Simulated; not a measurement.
# TiO2: an internal coordinate against the cell, part 4 of 4

A grid of calculations on TiO₂ (I4_1/amd, No. 141; 6 atoms in the cell), to see where the energy is lowest and how it rises around there.

DFT PBE+U, scalar-relativistic, plane waves, PAW.

## (8) Grid point (0.15 Å, 2.390)

The input, input.yaml:

```yaml
crystal:
  lattice:
    - [-1.953252267, 1.953252267, 4.669054219]
    - [1.953252267, -1.953252267, 4.669054219]
    - [1.953252267, 1.953252267, -4.669054219]
  atoms:
    - { symbol: Ti, position: [0.0, 0.0, 0.0] }
    - { symbol: Ti, position: [0.75, 0.25, 0.5] }
    - { symbol: O, position: [0.2206094541, 0.2206094541, 0.0] }
    - { symbol: O, position: [0.9706094541, 0.4706094541, 0.5] }
    - { symbol: O, position: [0.5293905459, 0.0293905459, 0.5] }
    - { symbol: O, position: [0.7793905459, 0.7793905459, 0.0] }
basis:
  ecutwfc: 520.0
kpoints:
  mp_grid: { grid: [8, 8, 8] }
hamiltonian:
  xc: pbe
  hubbard: { sites: [{ species: Ti, l: d, u_eff: 4.0 }] }
scf:
  occupations: { method: gaussian, width: 0.05 }
output:
  forces: true
  stress: true
  eigenvalues: true
```

On the command line:

```console
$ dft run input.yaml --threads 2 --pin off --max-ram 4096MiB --backend cpu --events-out ev --progress --plain --runs-dir out
```

Log (excerpt; [...] marks lines left out):

```text
Warning: RAYON_NUM_THREADS=2 ignored (pool sized by the plan → 2); use --threads N
Ti: projections on atomic orbitals take those of the free atom [Ne] 3s2 3p6 3d2 4s2, of charge +0.00 (hamiltonian.pseudopotentials.projection_atoms); the dataset's partial waves leave at most 4.1e-7 of an orbital's norm unspanned inside its sphere
[...]
  atom   3  O     -0.00000000    -0.00000000    -1.14608462
  atom   4  O      0.00000000     0.00000000    -1.14608462
  atom   5  O     -0.00000000     0.00000000     1.14608462
  atom   6  O      0.00000000     0.00000000     1.14608462
[...]
--- Stress (GPa, compression-positive) ---
       -5.468382       0.000000      -0.000000
        0.000000      -5.468382      -0.000000
        0.000000       0.000000      -9.106538
  P = ⅓ Tr σ = -6.6811 GPa (-66.811 kbar)
--- Band table (eV; the first three rows and the last of 59) ---
[...]
Occupation matrices written to <dir>
```

Wall time 22 s (2 threads of Intel Xeon at 2.50GHz (Skylake/Cascade Lake), shared host); peak memory 0.64 GiB.

That is 52 meV/atom from the zero.

## (9) Grid point (0.15 Å, 2.049)

Changes to input.yaml since step 8:

```diff
@@ -2,5 +2,5 @@
   lattice:
-    - [-1.953252267, 1.953252267, 4.669054219]
-    - [1.953252267, -1.953252267, 4.669054219]
-    - [1.953252267, 1.953252267, -4.669054219]
+    - [-2.0562453961, 2.0562453961, 4.2130411922]
+    - [2.0562453961, -2.0562453961, 4.2130411922]
+    - [2.0562453961, 2.0562453961, -4.2130411922]
   atoms:
```

On the command line:

```console
$ dft run input.yaml --threads 2 --pin off --max-ram 4096MiB --backend cpu --events-out ev --progress --plain --runs-dir out
```

Log (excerpt; [...] marks lines left out):

```text
Warning: RAYON_NUM_THREADS=2 ignored (pool sized by the plan → 2); use --threads N
Ti: projections on atomic orbitals take those of the free atom [Ne] 3s2 3p6 3d2 4s2, of charge +0.00 (hamiltonian.pseudopotentials.projection_atoms); the dataset's partial waves leave at most 4.1e-7 of an orbital's norm unspanned inside its sphere
[...]
  atom   3  O      0.00000000    -0.00000000     0.73433309
  atom   4  O     -0.00000000     0.00000000     0.73433309
  atom   5  O      0.00000000    -0.00000000    -0.73433309
  atom   6  O     -0.00000000     0.00000000    -0.73433309
[...]
--- Stress (GPa, compression-positive) ---
      -13.187707      -0.000000       0.000000
       -0.000000     -13.187707       0.000000
        0.000000       0.000000      25.184956
  P = ⅓ Tr σ = -0.3968 GPa (-3.968 kbar)
--- Band table (eV; the first three rows and the last of 59) ---
[...]
Occupation matrices written to <dir>
```

It took 20 s on 2 threads of Intel Xeon at 2.50GHz (Skylake/Cascade Lake), shared host; peak memory 0.6 GiB.

That is 168 meV/atom from the zero.

## (10) Point (−0.10 Å, 3.073)

The input, input.yaml:

```yaml
crystal:
  lattice:
    - [-1.7963055501, 1.7963055501, 5.5205858472]
    - [1.7963055501, -1.7963055501, 5.5205858472]
    - [1.7963055501, 1.7963055501, -5.5205858472]
  atoms:
    - { symbol: Ti, position: [0.0, 0.0, 0.0] }
    - { symbol: Ti, position: [0.75, 0.25, 0.5] }
    - { symbol: O, position: [0.19504077, 0.19504077, 0.0] }
    - { symbol: O, position: [0.94504077, 0.44504077, 0.5] }
    - { symbol: O, position: [0.55495923, 0.05495923, 0.5] }
    - { symbol: O, position: [0.80495923, 0.80495923, 0.0] }
basis:
  ecutwfc: 520.0
kpoints:
  mp_grid: { grid: [8, 8, 8] }
hamiltonian:
  xc: pbe
  hubbard: { sites: [{ species: Ti, l: d, u_eff: 4.0 }] }
scf:
  occupations: { method: gaussian, width: 0.05 }
output:
  forces: true
  stress: true
  eigenvalues: true
  write_density: true
  write_potential: true
  elf: true
  volumetric_format: npy
```

On the command line:

```console
$ dft run input.yaml --threads 2 --pin off --max-ram 4096MiB --backend cpu --events-out ev --progress --plain --runs-dir out
```

Log (excerpt; [...] marks lines left out):

```text
[...]
SCF converged after 9 iterations
Free energy (F): -7270.371133 eV
[...]
E sigma→0 (E₀):  -7270.371133 eV
Fermi energy:    8.657927 eV
[...]
--- Forces (eV/Å), atoms counted from 1 ---
  atom   1  Ti    -0.00000000    -0.00000000     0.00000000
  atom   2  Ti     0.00000000    -0.00000000     0.00000000
  atom   3  O      0.00000000     0.00000000    -0.09672166
  atom   4  O      0.00000000     0.00000000    -0.09672166
  atom   5  O      0.00000000     0.00000000     0.09672166
  atom   6  O     -0.00000000     0.00000000     0.09672166
[...]
--- Stress (GPa, compression-positive) ---
       10.884327       0.000000       0.000000
        0.000000      10.884327      -0.000000
        0.000000       0.000000      -7.401211
  P = ⅓ Tr σ = 4.7891 GPa (47.891 kbar)
--- Band table (eV; the first three rows and the last of 59) ---
[...]
Occupation matrices written to <dir>
```

Run time: 26 s. Hardware: 2 threads of Intel Xeon at 2.50GHz (Skylake/Cascade Lake), shared host; peak memory 0.59 GiB.

The maps below are laid out on this run's own conventional cell (a, b, c = 3.593, 3.593, 11.041 Å).

Density in a lattice plane of the grid's cell (edges 3.59 and 11.04 Å, at 0.000 of the third edge), which holds Ti and O.

Ten even steps from ' ' (0.02 e/Å³) to '@' (9.98 e/Å³):
```
==..  --##--  ..
      ..--..    
--..          ..
##--  ..==..  --
....  **@@**  ..
      ..==..    
                
      ..--..    
      --##--    
        ..      
                
                
                
                
..              
##--          --
--..          ..
                
==..          ..
@@**  ......  **
```
Columns run along the first of these edges and rows up along the second, over one cell in 8 and 20 even steps from the bottom left corner. Atoms in the plane (fractional): Ti at (0.00, 0.00), Ti at (0.50, 0.75), O at (0.00, 0.20), O at (0.50, 0.95), O at (0.50, 0.55), O at (0.00, 0.80).

ELF in the same plane.

Ten even steps from ' ' (0.00) to '@' (0.83):
```
%%++==@@--@@==++
--..::@@@@@@::..
@@@@::..--..::@@
--@@==++%%++==@@
@@@@--**  **--@@
++::..**%%**  ::
    ..::--::..  
  ..##@@@@@@##..
  ::%%@@--@@%%::
    ++@@@@@@++  
      ==++==    
                
                
++==          ==
@@@@++      ++@@
--@@%%::  ::%%@@
@@@@##..  ..##@@
--::..      ..::
##**..::++::  **
  **--@@@@@@--**
```
Columns run along the first of these edges and rows up along the second, over one cell in 8 and 20 even steps from the bottom left corner. Atoms in the plane (fractional): Ti at (0.00, 0.00), Ti at (0.50, 0.75), O at (0.00, 0.20), O at (0.50, 0.95), O at (0.50, 0.55), O at (0.00, 0.80).

Both are smooth fields of the valence electrons: close to the nuclei they are not physical.

Outside the cores ELF peaks at 0.84 in the shell around O, 0.6 Å from O.

On the map this point reads 84 meV/atom.

## (11) The run at (0.05 Å, 2.561)

The input, input.yaml:

```yaml
crystal:
  lattice:
    - [-1.9088507715, 1.9088507715, 4.8887928505]
    - [1.9088507715, -1.9088507715, 4.8887928505]
    - [1.9088507715, 1.9088507715, -4.8887928505]
  atoms:
    - { symbol: Ti, position: [0.0, 0.0, 0.0] }
    - { symbol: Ti, position: [0.75, 0.25, 0.5] }
    - { symbol: O, position: [0.2103819804, 0.2103819804, 0.0] }
    - { symbol: O, position: [0.9603819804, 0.4603819804, 0.5] }
    - { symbol: O, position: [0.5396180196, 0.0396180196, 0.5] }
    - { symbol: O, position: [0.7896180196, 0.7896180196, 0.0] }
basis:
  ecutwfc: 520.0
kpoints:
  mp_grid: { grid: [8, 8, 8] }
hamiltonian:
  xc: pbe
  hubbard: { sites: [{ species: Ti, l: d, u_eff: 4.0 }] }
scf:
  occupations: { method: gaussian, width: 0.05 }
output:
  forces: true
  stress: true
  eigenvalues: true
```

On the command line:

```console
$ dft run input.yaml --threads 2 --pin off --max-ram 4096MiB --backend cpu --events-out ev --progress --plain --runs-dir out
```

Log (excerpt; [...] marks lines left out):

```text
[...]
SCF converged after 9 iterations
Free energy (F): -7270.808684 eV
[...]
E sigma→0 (E₀):  -7270.808684 eV
Fermi energy:    8.358097 eV
[...]
--- Forces (eV/Å), atoms counted from 1 ---
  atom   1  Ti     0.00000000    -0.00000000    -0.00000000
  atom   2  Ti    -0.00000000    -0.00000000     0.00000000
  atom   3  O      0.00000000    -0.00000000    -0.64908348
  atom   4  O     -0.00000000    -0.00000000    -0.64908348
  atom   5  O     -0.00000000     0.00000000     0.64908348
  atom   6  O      0.00000000     0.00000000     0.64908348
[...]
--- Stress (GPa, compression-positive) ---
        0.230190      -0.000000       0.000000
       -0.000000       0.230190       0.000000
        0.000000      -0.000000      -6.447216
  P = ⅓ Tr σ = -1.9956 GPa (-19.956 kbar)
--- Band table (eV; the first three rows and the last of 59) ---
[...]
Occupation matrices written to <dir>
```

It took 17 s on 2 threads of Intel Xeon at 2.50GHz (Skylake/Cascade Lake), shared host; peak memory 0.59 GiB.

On the map this point reads 11 meV/atom.

## (12) The run at (−0.10 Å, 2.049)

The input, input.yaml:

```yaml
crystal:
  lattice:
    - [-2.0562453961, 2.0562453961, 4.2130411922]
    - [2.0562453961, -2.0562453961, 4.2130411922]
    - [2.0562453961, 2.0562453961, -4.2130411922]
  atoms:
    - { symbol: Ti, position: [0.0, 0.0, 0.0] }
    - { symbol: Ti, position: [0.75, 0.25, 0.5] }
    - { symbol: O, position: [0.19504077, 0.19504077, 0.0] }
    - { symbol: O, position: [0.94504077, 0.44504077, 0.5] }
    - { symbol: O, position: [0.55495923, 0.05495923, 0.5] }
    - { symbol: O, position: [0.80495923, 0.80495923, 0.0] }
basis:
  ecutwfc: 520.0
kpoints:
  mp_grid: { grid: [8, 8, 8] }
hamiltonian:
  xc: pbe
  hubbard: { sites: [{ species: Ti, l: d, u_eff: 4.0 }] }
scf:
  occupations: { method: gaussian, width: 0.05 }
output:
  forces: true
  stress: true
  eigenvalues: true
  write_density: true
  write_potential: true
  elf: true
  volumetric_format: npy
```

On the command line:

```console
$ dft run input.yaml --threads 2 --pin off --max-ram 4096MiB --backend cpu --events-out ev --progress --plain --runs-dir out
```

Log (excerpt; [...] marks lines left out):

```text
[...]
SCF converged after 9 iterations
Free energy (F): -7265.995603 eV
[...]
E sigma→0 (E₀):  -7265.995603 eV
Fermi energy:    8.505003 eV
[...]
--- Forces (eV/Å), atoms counted from 1 ---
  atom   1  Ti    -0.00000000     0.00000000     0.00000000
  atom   2  Ti    -0.00000000    -0.00000000     0.00000000
  atom   3  O      0.00000000     0.00000000     9.74777842
  atom   4  O      0.00000000     0.00000000     9.74777842
  atom   5  O      0.00000000     0.00000000    -9.74777842
  atom   6  O      0.00000000    -0.00000000    -9.74777842
[...]
--- Stress (GPa, compression-positive) ---
       -2.765969       0.000000       0.000000
        0.000000      -2.765969      -0.000000
        0.000000       0.000000     137.389502
  P = ⅓ Tr σ = 43.9525 GPa (439.525 kbar)
--- Band table (eV; the first three rows and the last of 59) ---
[...]
Occupation matrices written to <dir>
```

Wall time 24 s (2 threads of Intel Xeon at 2.50GHz (Skylake/Cascade Lake), shared host); peak memory 0.59 GiB.

On the map this point reads 813 meV/atom.

## (13) Point (−0.15 Å, 2.220)

The input, input.yaml:

```yaml
crystal:
  lattice:
    - [-2.0021208653, 2.0021208653, 4.4439074726]
    - [2.0021208653, -2.0021208653, 4.4439074726]
    - [2.0021208653, 2.0021208653, -4.4439074726]
  atoms:
    - { symbol: Ti, position: [0.0, 0.0, 0.0] }
    - { symbol: Ti, position: [0.75, 0.25, 0.5] }
    - { symbol: O, position: [0.1899270331, 0.1899270331, 0.0] }
    - { symbol: O, position: [0.9399270331, 0.4399270331, 0.5] }
    - { symbol: O, position: [0.5600729669, 0.0600729669, 0.5] }
    - { symbol: O, position: [0.8100729669, 0.8100729669, 0.0] }
basis:
  ecutwfc: 520.0
kpoints:
  mp_grid: { grid: [8, 8, 8] }
hamiltonian:
  xc: pbe
  hubbard: { sites: [{ species: Ti, l: d, u_eff: 4.0 }] }
scf:
  occupations: { method: gaussian, width: 0.05 }
output:
  forces: true
  stress: true
  eigenvalues: true
  write_density: true
  write_potential: true
  elf: true
  volumetric_format: npy
```

On the command line:

```console
$ dft run input.yaml --threads 2 --pin off --max-ram 4096MiB --backend cpu --events-out ev --progress --plain --runs-dir out
```

Log (excerpt; [...] marks lines left out):

```text
[...]
SCF converged after 9 iterations
Free energy (F): -7267.325618 eV
[...]
E sigma→0 (E₀):  -7267.325618 eV
Fermi energy:    8.457999 eV
[...]
--- Forces (eV/Å), atoms counted from 1 ---
  atom   1  Ti     0.00000000    -0.00000000     0.00000000
  atom   2  Ti     0.00000000    -0.00000000     0.00000000
  atom   3  O     -0.00000000     0.00000000     8.03873740
  atom   4  O      0.00000000     0.00000000     8.03873740
  atom   5  O     -0.00000000     0.00000000    -8.03873740
  atom   6  O      0.00000000     0.00000000    -8.03873740
[...]
--- Stress (GPa, compression-positive) ---
        0.615568       0.000000      -0.000000
        0.000000       0.615568       0.000000
        0.000000      -0.000000     105.582908
  P = ⅓ Tr σ = 35.6047 GPa (356.047 kbar)
--- Band table (eV; the first three rows and the last of 59) ---
[...]
Occupation matrices written to <dir>
```

Wall time 27 s (2 threads of Intel Xeon at 2.50GHz (Skylake/Cascade Lake), shared host); peak memory 0.59 GiB.

That is 592 meV/atom from the zero.

## (14) The run at (−0.10 Å, 2.220)

Changes to input.yaml since step 13:

```diff
@@ -8,6 +8,6 @@
     - { symbol: Ti, position: [0.75, 0.25, 0.5] }
-    - { symbol: O, position: [0.1899270331, 0.1899270331, 0.0] }
-    - { symbol: O, position: [0.9399270331, 0.4399270331, 0.5] }
-    - { symbol: O, position: [0.5600729669, 0.0600729669, 0.5] }
-    - { symbol: O, position: [0.8100729669, 0.8100729669, 0.0] }
+    - { symbol: O, position: [0.19504077, 0.19504077, 0.0] }
+    - { symbol: O, position: [0.94504077, 0.44504077, 0.5] }
+    - { symbol: O, position: [0.55495923, 0.05495923, 0.5] }
+    - { symbol: O, position: [0.80495923, 0.80495923, 0.0] }
 basis:
```

On the command line:

```console
$ dft run input.yaml --threads 2 --pin off --max-ram 4096MiB --backend cpu --events-out ev --progress --plain --runs-dir out
```

Log (excerpt; [...] marks lines left out):

```text
[...]
SCF converged after 9 iterations
Free energy (F): -7268.575165 eV
[...]
E sigma→0 (E₀):  -7268.575165 eV
Fermi energy:    8.300772 eV
[...]
--- Forces (eV/Å), atoms counted from 1 ---
  atom   1  Ti    -0.00000000    -0.00000000     0.00000000
  atom   2  Ti    -0.00000000     0.00000000     0.00000000
  atom   3  O      0.00000000     0.00000000     5.78172838
  atom   4  O      0.00000000     0.00000000     5.78172838
  atom   5  O      0.00000000     0.00000000    -5.78172838
  atom   6  O      0.00000000    -0.00000000    -5.78172838
[...]
--- Stress (GPa, compression-positive) ---
       -2.051996      -0.000000       0.000000
       -0.000000      -2.051996       0.000000
       -0.000000       0.000000      78.842887
  P = ⅓ Tr σ = 24.9130 GPa (249.130 kbar)
--- Band table (eV; the first three rows and the last of 59) ---
[...]
Occupation matrices written to <dir>
```

Run time: 19 s. Hardware: 2 threads of Intel Xeon at 2.50GHz (Skylake/Cascade Lake), shared host; peak memory 0.6 GiB.

On the map this point reads 384 meV/atom.

## (15) Energy over the grid

49 points were computed. Energies in meV/atom, from the relaxed crystal:

```
c/a of the conventional cell at fixed volume ↓, shift of O3 along [0 0 1], its symmetry partners moved alike (measured in the relaxed cell) (Å) →  −0.15  −0.10  −0.05  0.00  0.05  0.10  0.15
                                                                                                                                            3.073     96     84    101   141   200   274   359
                                                                                                                                            2.903     70     43     46    72   118   177   248
                                                                                                                                            2.732     79     28     11    21    51    97   155
                                                                                                                                            2.561    143     58     13     0    11    42    86
                                                                                                                                            2.390    295    161     75    29    14    23    52
                                                                                                                                            2.220    592    384    237   141    86    64    68
                                                                                                                                            2.049   1137    813    572   397   278   205   168
```

On the same grid, band gap on the k-mesh (eV):

```
c/a of the conventional cell at fixed volume ↓, shift of O3 along [0 0 1], its symmetry partners moved alike (measured in the relaxed cell) (Å) →  −0.15  −0.10  −0.05  0.00  0.05  0.10  0.15
                                                                                                                                            3.073   3.07   2.98   2.90  2.79  2.64  2.44  2.25
                                                                                                                                            2.903   3.06   2.95   2.85  2.70  2.53  2.33  2.14
                                                                                                                                            2.732   2.89   2.89   2.84  2.64  2.46  2.26  2.06
                                                                                                                                            2.561   2.81   2.81   2.78  2.65  2.45  2.23  2.04
                                                                                                                                            2.390   2.88   2.88   2.84  2.71  2.49  2.27  2.07
                                                                                                                                            2.220   3.11   3.10   2.98  2.81  2.60  2.38  2.18
                                                                                                                                            2.049   2.75   2.81   2.81  2.78  2.71  2.55  2.36
```

On the same grid, largest force on an atom (eV/Å):

```tsv
c/a of the conventional cell at fixed volume ↓, shift of O3 along [0 0 1], its symmetry partners moved alike (measured in the relaxed cell) (Å) →	−0.15	−0.10	−0.05	0.00	0.05	0.10	0.15
3.073	0.7	0.1	0.8	1.3	1.8	2.1	2.4
2.903	1.2	0.3	0.4	1.0	1.5	1.8	2.1
2.732	2.0	0.9	0.1	0.6	1.1	1.5	1.8
2.561	3.2	1.9	0.8	0.0	0.6	1.1	1.5
2.390	5.1	3.4	2.0	0.9	0.1	0.6	1.1
2.220	8.0	5.8	3.9	2.4	1.2	0.3	0.5
2.049	12.8	9.7	7.2	5.0	3.3	1.9	0.7
```

## (16) Results

This closing draws on all 4 parts. Changes of volume or cell count from the first structure of part 1.

| quantity | value |
| --- | --- |
| relaxed cell (conventional) | a = 3.818 Å, b = 3.818 Å, c = 9.778 Å, α = 90.00°, β = 90.00°, γ = 90.00° |
| space group (0.01 Å) | I4_1/amd (No. 141) |
| volume | 11.88 Å³/atom |
| lowest point | (0.00 Å, 2.561), 0 meV/atom |
| highest computed point | (−0.15 Å, 2.049), 1137 meV/atom above the lowest |
| band gap on the k-mesh (eV) | 2.04 at (0.15 Å, 2.561) to 3.11 at (−0.15 Å, 2.220); 2.65 at the lowest point |
| largest force on an atom (eV/Å) | 0.0 at (0.00 Å, 2.561) to 12.8 at (−0.15 Å, 2.049); 0.0 at the lowest point |
| time for all points | 17 min on 2 threads, shared host |

**Reading.** The cell grew by 4.6 % in volume on relaxing. Measured lattice constant a of TiO2: 3.7842 Å (a printed reference work, textbook). This calculation gives 3.818 Å (+0.9 %). Measured lattice constant c of TiO2: 9.5146 Å (a printed reference work, textbook). This calculation gives 9.778 Å (+2.8 %). That is the cell relaxed with PBE+U, without thermal expansion or zero-point motion. The lowest computed point is at (0.00 Å, 2.561), which is the relaxed crystal itself. The grid shows no other well, apart from its symmetry copies. The highest computed point, (−0.15 Å, 2.049), lies 1137 meV/atom above the lowest. Round the minimum the valley is strongly tilted: raising the first coordinate shifts the best value of the second coordinate downwards (coupling k₁₂/√(k₁₁k₂₂) about 0.7). With the other coordinates free, the energies away from the reference would be the same or lower.
